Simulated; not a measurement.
**CHCl3: geometry at several levels**

The task, for CHCl3: geometry at several levels.

Computed with an electronic-structure code (the levels named in each step, unless a step's input says otherwise).

**1. The starting structure**

Bond lengths: Cl1–C2 1.784 Å, C2–Cl3 1.784 Å, C2–Cl4 1.784 Å, C2–H5 1.103 Å. Angles: Cl1–C2–Cl3 111.3°, Cl1–C2–Cl4 111.3°, Cl1–C2–H5 107.6°, Cl3–C2–Cl4 111.3°, Cl3–C2–H5 107.6°, Cl4–C2–H5 107.6°.

Coordinates:

```xyz
5

Cl   -0.7969    1.5026   -0.0591
C     0.0125    0.0059    0.4766
Cl   -0.9059   -1.4409   -0.0189
Cl    1.6970   -0.0644   -0.1061
H     0.0420    0.0199    1.5795
```

**2. Relaxation, r2SCAN-D4/def2-TZVPP**

Contents of input.yaml:

```yaml
crystal:
  periodic: [false, false, false]
  atoms:
    - { symbol: Cl, position_ang: [-0.79685109, 1.50255483, -0.0591433] }
    - { symbol: C, position_ang: [0.01247581, 0.00590246, 0.47661688] }
    - { symbol: Cl, position_ang: [-0.90592454, -1.44085525, -0.01887055] }
    - { symbol: Cl, position_ang: [1.69703485, -0.06441588, -0.10605547] }
    - { symbol: H, position_ang: [0.04204498, 0.01985384, 1.57949244] }
basis:
  gaussian: { orbitals: def2-TZVPP }
hamiltonian:
  xc: r2scan
  dispersion: d4
relax:
  f_tol: 0.002
  max_steps: 150
```

The run is started by

```sh
$ dft run input.yaml --threads 4 --pin off --max-ram 10240MiB --backend cpu --events-out ev --progress --plain --runs-dir out
```

After this run come: Relaxation, B3LYP-D4/def2-TZVPP.

Q: Predict the outcome of this session. Wanted: Cl1–C2 at B3LYP-D4/def2-TZVPP; C2–Cl3 at B3LYP-D4/def2-TZVPP; C2–Cl4 at B3LYP-D4/def2-TZVPP.

**Answer**, as computed:

```
                     quantity    value
Cl1–C2 at B3LYP-D4/def2-TZVPP  1.776 Å
C2–Cl3 at B3LYP-D4/def2-TZVPP  1.776 Å
C2–Cl4 at B3LYP-D4/def2-TZVPP  1.776 Å
```

What this shows: The Cl–C distance spreads over 0.005 Å, from r2SCAN-D4/def2-TZVPP (shortest) to B3LYP-D4/def2-TZVPP. Against the measured dipole moment of CHCl3, 1.04 D (NIST CCCBDB Release 22 (SRD 101), experimental dipoles), the calculated 1.08 D is off by +4.2 %. That is B3LYP-D4/def2-TZVPP.

**Sources of the measured values.**

The thermochemistry is the firmest part of the record. Reference works give the standard enthalpy of formation of the gas at 298 K as −102.9 kJ/mol [3] and −103.1 kJ/mol [5], and the latter figure also appears in a third compilation [4]. The evaluated value at 0 K is −98.0 kJ/mol [3]. Complete atomisation of the gaseous molecule takes 334 kcal/mol, a figure derived from the heat of formation [16].

The compiled dipole moments are 3.47 × 10⁻³⁰ C m [7], 3.40 × 10⁻³⁰ C m [8] and 1.01 D [9], which agree to about 3%. For the first ionisation energy, reference works list 11.37 eV [2] and 11.42 ± 0.03 eV [1]. The compiled Cl–C–Cl angle is 111.3° [10].

The compiled polarisability volumes are 8.2 × 10⁻³⁰ m³ [14] and 8.50 × 10⁻²⁴ cm³ [8], or 8.2 and 8.5 Å³. Rayleigh scattering at 632.8 nm gives a polarisability anisotropy, parallel minus perpendicular, of −2.98 × 10⁻⁴⁰ C² m² J⁻¹ [7]. This is an optical-frequency quantity and is best compared with a response calculated at the same wavelength.

Gas-phase photoelectron spectroscopy places the Cl 2s level at 277.7 eV [15]. Resonant annihilation of positrons in the low-pressure gas shows that the neutral molecule binds a positron by 37 ± 3 meV; this comes from an analysis of the measured annihilation spectrum, whose data include a small correction to earlier ones [6].

The compiled C–H dissociation energy, 96 kcal/mol [11], is slightly above the usual value of about 94 kcal/mol. Zero-point motion matters for both bond-breaking energies. A static calculation omits it and so gives a larger result than the true 0 K energy, by roughly 12 kcal/mol for atomisation and 8 kcal/mol for loss of hydrogen. Thermal terms offset part of this at room temperature.

An older value of the ³⁵Cl quadrupole coupling, from microwave hyperfine structure, is 80.9 MHz in magnitude [17]. An older microwave C–Cl length of 0.1767 nm [18] is slightly longer than later determinations give.

The remaining values are doubtful as benchmarks for the free molecule. The C–H length of 0.1073 nm from the same microwave compilation [18] is short against the usual length of about 0.11 nm. The compiled proton shifts, 7.2 ppm [12] and 7.27 ppm relative to tetramethylsilane [13], match the familiar shift of chloroform in solution. They probably belong to the condensed phase, where interactions with neighbouring molecules alter the shielding.

Sources

[1] a printed reference work, on ionization potentials of molecular species
[2] a printed reference work, on gas-phase proton affinities and ionisation energies
[3] a printed reference work, on atmospheric reaction rates and gas-phase formation enthalpies
[4] a printed reference work, on thermochemistry of gases and solids in plasma processing
[5] a printed reference work, on standard enthalpies of formation and entropies
[6] "Effect of chlorination on positron binding to hydrocarbons: experiment and theory" (2021, arXiv:2104.05338)
[7] a printed reference work, on molecular polarisabilities and hyperpolarisabilities of small molecules
[8] a printed reference work, on molecular dipole moments, polarizabilities and electron affinities
[9] a printed reference work, on solvent effects in anion coordination chemistry
[10] a printed reference work, on bond angles and electron pair repulsion in molecules
[11] a printed reference work, on bond dissociation energies of gaseous molecules
[12] a printed reference work, on proton NMR shifts, units and azeotrope tables
[13] a printed reference work, on proton NMR chemical shifts and substituent effects
[14] a printed reference work, on induced dipole interactions and molecular polarizabilities
[15] a printed reference work, on core-electron binding energies of compounds by photoelectron spectroscopy
[16] a printed reference work, on atomization energies and formation heats of organic molecules
[17] a printed reference work, on nuclear quadrupole resonance coupling constants and chemical shifts
[18] a printed reference work, on microwave rotational spectra and molecular bond lengths

From NIST CCCBDB Release 22 (SRD 101), experimental dipoles, for the gas of CHCl3: dipole moment 1.04 D.

Wall times with 5 atoms in the input: r2SCAN-D4/def2-TZVPP relaxation, 13 s; B3LYP-D4/def2-TZVPP relaxation, 17 s. They ran on 4 threads of Intel Xeon Platinum 8259CL (Skylake/Cascade Lake). This isn't a like-for-like benchmark. The hosts were shared, so the times are rough. The program was a development build.
